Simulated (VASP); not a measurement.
# BN (Qingsongite) (F-43m) in VASP: settings compared

Aim: see how the results for BN (Qingsongite) move with the level of theory and the settings. Levels: PBEsol, r2SCAN. Tasks: single point.

All numbers are computed with VASP 6.6.1; they aren't measurements. Logs are shortened: lines on timing, memory, paths and dates and some standing lists are left out, and cuts for length are marked.

**Measured values to compare with.**

From a printed reference work, monograph, for a bulk crystal of BN at 300 K: band gap 6.4 eV (indirect).

The runs below are set against these values where they give the same quantity.

## Step 1: The cell of the first run

It takes space group F-43m (No. 216, cubic). The conventional cell has a = 3.615 Å, b = 3.615 Å, c = 3.615 Å, α = 90.00°, β = 90.00°, γ = 90.00°. B (site symmetry -43m) has 4 N at 1.57 Å within 2.1 Å. N (site symmetry -43m) has 4 B at 1.57 Å within 2.1 Å.

## Step 2: Single point, PBEsol

Contents of INCAR:

```
  PREC = Accurate
  ENCUT = 520
  EDIFF = 1E-7
  ISMEAR = 0
  SIGMA = 0.01
  LREAL = F
  LASPH = T
  NELM = 100
  ALGO = Normal
  ISIF = 2
  LWAVE = F
  LCHARG = F
  GGA = PS
  NBANDS = 11
  LUSENCCL = F
```

Contents of KPOINTS:

```
Automatic mesh
0
Gamma
  8 8 8
```

Contents of POSCAR:

```
BN
1.0
    0.0000000000      1.8075000000      1.8075000000
    1.8075000000      0.0000000000      1.8075000000
    1.8075000000      1.8075000000      0.0000000000
B N
1 1
Direct
    0.0000000000      0.0000000000      0.0000000000
    0.2500000000      0.2500000000      0.2500000000
```

Potentials or basis: VASP PAW PBE potentials, release 64 (B, N).

Run with:

```sh
cat potpaw_PBE.64/B/POTCAR potpaw_PBE.64/N/POTCAR > POTCAR
mpirun -np 1 vasp_std > vasp.out
```

OUTCAR:

```text
PREC = Accurate
   ENCUT = 520
   EDIFF = 1E-7
   ISMEAR = 0
   LREAL = F
   LASPH = T
   NELM = 100
   ISIF = 2
   GGA = PS

 ion  position               nearest neighbor table
   1  0.000  0.000  0.000-   2 1.57   2 1.57   2 1.57   2 1.57
   2  0.250  0.250  0.250-   1 1.57   1 1.57   1 1.57   1 1.57

  LATTYP: Found a face centered cubic cell.
 ALAT       =     3.6150000000

  Lattice vectors:

 A1 = (   0.0000000000,   1.8075000000,   1.8075000000)
 A2 = (   1.8075000000,   0.0000000000,   1.8075000000)
 A3 = (   1.8075000000,   1.8075000000,   0.0000000000)

Analysis of symmetry for initial positions (statically):
=====================================================================
 Subroutine PRICEL returns:
 Original cell was already a primitive cell.

 Routine SETGRP: Setting up the symmetry group for a
 face centered cubic supercell.

 Subroutine GETGRP returns: Found 24 space group operations
 (whereof 24 operations were pure point group operations)
 out of a pool of 48 trial point group operations.

The static configuration has the point symmetry T_d .

Analysis of symmetry for dynamics (positions and initial velocities):
=====================================================================
 Subroutine PRICEL returns:
 Original cell was already a primitive cell.

 Routine SETGRP: Setting up the symmetry group for a
 face centered cubic supercell.

 Subroutine GETGRP returns: Found 24 space group operations
 (whereof 24 operations were pure point group operations)
 out of a pool of 48 trial point group operations.

The dynamic configuration has the point symmetry T_d .

 Subroutine INISYM returns: Found 24 space group operations
 (whereof 24 operations are pure point group operations),
 and found     1 'primitive' translations

----------------------------------------------------------------------------------------

                                     Primitive cell

  volume of cell :      11.8104

  direct lattice vectors                    reciprocal lattice vectors
     0.000000000  1.807500000  1.807500000    -0.276625173  0.276625173  0.276625173
     1.807500000  0.000000000  1.807500000     0.276625173 -0.276625173  0.276625173
     1.807500000  1.807500000  0.000000000     0.276625173  0.276625173 -0.276625173

  length of vectors
     2.556191014  2.556191014  2.556191014     0.479128854  0.479128854  0.479128854

  position of ions in fractional coordinates (direct lattice)
     0.000000000  0.000000000  0.000000000
     0.250000000  0.250000000  0.250000000

  ion indices of the primitive-cell ions
   primitive index   ion index
                 1           1
                 2           2

----------------------------------------------------------------------------------------

 KPOINTS: Automatic mesh

Automatic generation of k-mesh.
 Grid dimensions read from file:
 generate k-points for:    8    8    8

 Generating k-lattice:

  Cartesian coordinates                     Fractional coordinates (reciprocal lattice)
    -0.034578147  0.034578147  0.034578147     0.125000000  0.000000000  0.000000000
     0.034578147 -0.034578147  0.034578147     0.000000000  0.125000000  0.000000000
     0.034578147  0.034578147 -0.034578147     0.000000000  0.000000000  0.125000000

  Length of vectors
     0.059891107  0.059891107  0.059891107

  Shift w.r.t. Gamma in fractional coordinates (k-lattice)
     0.000000000  0.000000000  0.000000000

 Subroutine IBZKPT returns following result:
 ===========================================

 Found     29 irreducible k-points:

 Following reciprocal coordinates:
            Coordinates               Weight
  0.000000  0.000000  0.000000      1.000000
  0.125000  0.000000  0.000000      8.000000
  0.250000  0.000000  0.000000      8.000000
  0.375000  0.000000  0.000000      8.000000
  0.500000  0.000000  0.000000      4.000000
  0.125000  0.125000  0.000000      6.000000
[... 16 lines left out ...]
  0.500000  0.250000  0.125000     48.000000
 -0.375000  0.250000  0.125000     24.000000
 [... further k-points ...]
   k-points           NKPTS =     29   k-points in BZ     NKDIM =     29   number of bands    NBANDS=     11
   number of dos      NEDOS =    301   number of ions     NIONS =      2
   total plane-waves  NPLWV =   8000
   dimension x,y,z NGX =    20 NGY =   20 NGZ =   20
   dimension x,y,z NGXF=    40 NGYF=   40 NGZF=   40
   ions per type =               1   1
   NGX,Y,Z   is equivalent  to a cutoff of  13.01, 13.01, 13.01 a.u.
   NGXF,Y,Z  is equivalent  to a cutoff of  26.01, 26.01, 26.01 a.u.
 SYSTEM =  unknown system
   PREC   = accura    normal or accurate (medium, high low for compatibility)
   ISTART =      0    job   : 0-new  1-cont  2-samecut
   ICHARG =      2    charge: 1-file 2-atom 10-const
   ISPIN  =      1    spin polarized calculation?
   LNONCOLLINEAR =      F non collinear calculations
   LSORBIT =      F    spin-orbit coupling
   LASPH  =      T    aspherical Exc in radial PAW
   ENCUT  =  520.0 eV  38.22 Ry    6.18 a.u.   4.75  4.75  4.75*2*pi/ulx,y,z
   NELM   =    100;   NELMIN=  2; NELMDL= -5     # of ELM steps
   EDIFF  = 0.1E-06   stopping-criterion for ELM
   LREAL  =      F    real-space projection
   EDIFFG = 0.1E-05   stopping-criterion for IOM
   NSW    =      0    number of steps for IOM
   IBRION =     -1    ionic relax: 0-MD 1-quasi-New 2-CG
   NFREE  =      0    steps in history (QN), initial steepest desc. (CG)
   ISIF   =      2    stress and relaxation
   ISYM   =      2    0-nonsym 1-usesym 2-fastsym
   POTIM  = 0.5000    time-step for ionic-motion
   TEBEG  =    0.0;   TEEND  =   0.0 temperature during run
   PSTRESS=    0.0 pullay stress
   NELECT =       8.0000    total number of electrons
   NUPDOWN=      -1.0000    fix difference up-down
   EMIN   =  10.00;   EMAX   =-10.00  energy-range for DOS
   EFERMI =   0.00;   METHOD = LEGACY
   ISMEAR =     0;   SIGMA  =   0.01  broadening in eV -4-tet -1-fermi 0-gaus
   EFERMI_NEDOS =   21; number of points for ismear=-14 and -15
   IALGO  =     38    algorithm
   IMIX   =      4    mixing-type and parameters
     AMIX     =   0.40;   BMIX     =  1.00
     AMIX_MAG =   1.60;   BMIX_MAG =  1.00
  volume/ion in A,a.u.               =       5.91        39.85
  Fermi-wavevector in a.u.,A,eV,Ry     =   1.437749  2.716952 28.124920  2.067123
  Thomas-Fermi vector in A             =   2.556793
   LORBIT       =      0    0 simple, 1 ext, 2 COOP (PROOUT), +10 PAW based schemes
   GGA     = PS    functional components
   LHFCALC =     F    Hartree Fock is set to
   AEXX    =    0.0000 exact exchange contribution
   IVDW    =     0    specifies the selected vdW correction
   LEPSILON=     F    determine dielectric tensor
   LRPA    =     F    only Hartree local field effects (RPA)
 non-spin polarized calculation
 Gauss-broadening in eV      SIGMA  =   0.01
  energy-cutoff  :      520.00
  volume of cell :       11.81
 maximum number of plane-waves:       332
   NGX =  9   NGY =  9   NGZ =  9

 number of electron       7.9999999 magnetization

 Free energy of the ion-electron system (eV)
  ---------------------------------------------------
  ext. energy  EPLUGINS =         0.00000000
  ---------------------------------------------------
  free energy    TOTEN  =       -18.34624079 eV

  energy without entropy =      -18.34624079  energy(sigma->0) =      -18.34624079

 E-fermi :   7.4078     XC(G=0): -13.0161

 val. band max:        7.3630468326   @ k =   0.0000   0.0000   0.0000
 cond. band min:      11.6395445440   @ k =   0.5000   0.5000   0.0000
 fundamental gap:      4.2764977114
 Fermi energy:         7.4078073637

 k-point     1 :       0.0000    0.0000    0.0000
  band No.  band energies     occupation
      1     -12.8900      2.00000
      2       7.3630      2.00000
      3       7.3630      2.00000
      4       7.3630      2.00000
      5      16.1245      0.00000
      6      16.1245      0.00000
      7      16.1245      0.00000
      8      17.6305      0.00000
      9      31.8728      0.00000
     10      35.0524      0.00000
     11      35.0524      0.00000

 k-point     2 :       0.1250    0.0000    0.0000
  band No.  band energies     occupation
      1     -12.5089      2.00000
      2       5.4737      2.00000
      3       6.9798      2.00000
      4       6.9798      2.00000
      5      16.4801      0.00000
      6      16.6978      0.00000
      7      16.6978      0.00000
      8      18.8298      0.00000
      9      31.3710      0.00000
     10      31.8359      0.00000
     11      31.8359      0.00000

 k-point     3 :       0.2500    0.0000    0.0000
  band No.  band energies     occupation
      1     -11.4014      2.00000
      2       1.8500      2.00000
      3       6.2283      2.00000
      4       6.2283      2.00000
      5      16.9415      0.00000
      6      17.6424      0.00000
      7      17.6424      0.00000
      8      20.8433      0.00000
      9      30.5046      0.00000
     10      30.7849      0.00000
     11      30.7849      0.00000

 k-point     4 :       0.3750    0.0000    0.0000
  band No.  band energies     occupation
      1      -9.7594      2.00000
      2      -1.6269      2.00000
      3       5.6307      2.00000
      4       5.6307      2.00000
      5      17.3158      0.00000
      6      17.9891      0.00000
      7      17.9891      0.00000
      8      22.0700      0.00000
      9      30.3356      0.00000
     10      32.3272      0.00000
     11      32.3272      0.00000
[... 239 lines left out ...]
 k-point    22 :       0.3750    0.2500    0.1250
  band No.  band energies     occupation
      1     -10.4569      2.00000
      2       1.6339      2.00000
      3       3.3915      2.00000
      4       5.3287      2.00000
      5      15.8272      0.00000
      6      19.1478      0.00000
      7      19.8840      0.00000
      8      20.6315      0.00000
      9      26.6435      0.00000
     10      32.8723      0.00000
     11      34.5565      0.00000

 k-point    23 :       0.5000    0.2500    0.1250
  band No.  band energies     occupation
      1      -8.9206      2.00000
      2      -0.9140      2.00000
      3       2.5789      2.00000
      4       4.3911      2.00000
      5      16.6229      0.00000
      6      18.6377      0.00000
      7      21.0545      0.00000
      8      21.9262      0.00000
      9      27.2568      0.00000
     10      32.4506      0.00000
     11      34.7000      0.00000

 k-point    24 :      -0.3750    0.2500    0.1250
  band No.  band energies     occupation
      1      -7.9105      2.00000
      2      -2.4137      2.00000
      3       2.5105      2.00000
      4       3.8819      2.00000
      5      16.8004      0.00000
      6      18.4657      0.00000
      7      21.7008      0.00000
      8      23.0606      0.00000
      9      26.6130      0.00000
     10      33.0857      0.00000
     11      34.6911      0.00000

 [... further k-points ...]
[... 5 lines left out ...]
  --------------------------------------------------------------------------------------
  -------------------------------------------------------------------------------------
  Total       -0.1730511     -0.1730511     -0.1730511      0.0000000      0.0000000     -0.0000000
  in kB      -23.4757739    -23.4757739    -23.4757739      0.0000000      0.0000000     -0.0000000
  external PRESSURE =     -23.4757739 kB  Pullay stress =       0.0000000 kB

 VOLUME and BASIS-vectors are now :
 -----------------------------------------------------------------------------
  energy-cutoff  :      520.00
  volume of cell :       11.81
      direct lattice vectors                 reciprocal lattice vectors
     0.000000000  1.807500000  1.807500000    -0.276625173  0.276625173  0.276625173
     1.807500000  0.000000000  1.807500000     0.276625173 -0.276625173  0.276625173
     1.807500000  1.807500000  0.000000000     0.276625173  0.276625173 -0.276625173

 POSITION                                       TOTAL-FORCE (eV/Angst)
 -----------------------------------------------------------------------------------
      0.00000      0.00000      0.00000        -0.000000     -0.000000     -0.000000
      0.90375      0.90375      0.90375         0.000000      0.000000      0.000000
 -----------------------------------------------------------------------------------
    total drift:                                0.000000      0.000000      0.000000

  FREE ENERGIE OF THE ION-ELECTRON SYSTEM (eV)
  ---------------------------------------------------
  free  energy   TOTEN  =       -18.3462407876 eV

  energy  without entropy=      -18.3462407876  energy(sigma->0) =      -18.34624079
```

It took 32 s on 1 × NVIDIA H100 80GB with 1 thread of AMD EPYC 7R13 (Zen 3), shared host; peak memory 1.2 GiB.

What came out:

* Free energy: -18.3462 eV
* Pressure: -2.3 GPa
* Band gap on the k mesh: 4.28 eV, indirect (least direct gap 8.76 eV)

Levels at points of the mesh, in eV from the valence-band top:
```csv
k point,band 1,band 2,band 3,band 4,band 5,band 6,band 7,band 8,band 9
"(0.00, 0.00, 0.00)",-20.25,0.00,0.00,0.00,8.76,8.76,8.76,10.27,24.51
"(0.50, 0.00, 0.00)",-15.98,-10.78,-1.95,-1.95,10.09,10.62,10.62,15.08,23.18
"(0.50, 0.50, 0.00)",-14.61,-8.96,-4.94,-4.94,4.28,9.09,17.88,17.88,20.62
```

Caveat: the PAW data sets were made with another functional, which shifts forces and pressure a little.

## Step 3: Single point, r2SCAN

POSCAR is that of step 2.

Contents of INCAR.step1:

```
ALGO = Normal
EDIFF = 1E-4
ENCUT = 520
GGA = PE
ISMEAR = 0
LASPH = T
LCHARG = F
LREAL = F
LUSENCCL = F
LWAVE = T
NBANDS = 11
NELM = 80
PREC = Accurate
SIGMA = 0.01
```

Contents of INCAR.step2:

```
ALGO = Normal
EDIFF = 1E-6
ENCUT = 520
ISIF = 2
ISMEAR = 0
ISTART = 1
LASPH = T
LCHARG = F
LMIXTAU = T
LREAL = F
LUSENCCL = F
LWAVE = F
METAGGA = R2SCAN
NBANDS = 11
NELM = 80
PREC = Accurate
SIGMA = 0.01
```

Contents of KPOINTS:

```
k-points
0
Gamma
  8 8 8
```

Potentials or basis: VASP PAW PBE potentials, release 64 (B, N).

Run with:

```sh
cat potpaw_PBE.64/B/POTCAR potpaw_PBE.64/N/POTCAR > POTCAR
cp INCAR.step1 INCAR
mpirun -np 1 vasp_std > vasp.out
cp INCAR.step2 INCAR
mpirun -np 1 vasp_std > vasp.out
```

Wall time 49 s (1 × NVIDIA H100 80GB with 1 thread of AMD EPYC 7R13 (Zen 3), shared host); peak memory 1.2 GiB.

It converged, with:

```
Free energy            : -19.1715 eV
Pressure               : -0.6 GPa
Band gap on the k mesh : 4.98 eV, indirect (least direct gap 9.53 eV)
```

Levels at points of the mesh, in eV from the valence-band top:
```
           k point  band 1  band 2  band 3  band 4  band 5  band 6  band 7  band 8
(0.00, 0.00, 0.00)  -21.29    0.00    0.00    0.00    9.53    9.53    9.53   11.06
(0.50, 0.00, 0.00)  -17.00  -11.08   -2.02   -2.02   10.78   11.47   11.47   16.40
(0.50, 0.50, 0.00)  -15.58   -9.32   -5.10   -5.10    4.98    9.81   19.26   19.26
```

Caveat: the PAW data sets were made with another functional, which shifts forces and pressure a little.

## Step 4: Against experiment

Step 2. A measured gap of BN is 6.4 eV (indirect; 300 K; a printed reference work, monograph); the calculated 4.28 eV misses it by -2.12 eV. The value is that of PBEsol on a finite k mesh, which can miss the band edges, without temperature or zero-point motion. Semilocal functionals fall short of measured gaps as a rule.

Step 3. Measured gap of BN: 6.4 eV (indirect; 300 K; a printed reference work, monograph). This calculation gives 4.98 eV (-1.42 eV). The value is that of r2SCAN on a finite k mesh, which can miss the band edges, without temperature or zero-point motion.
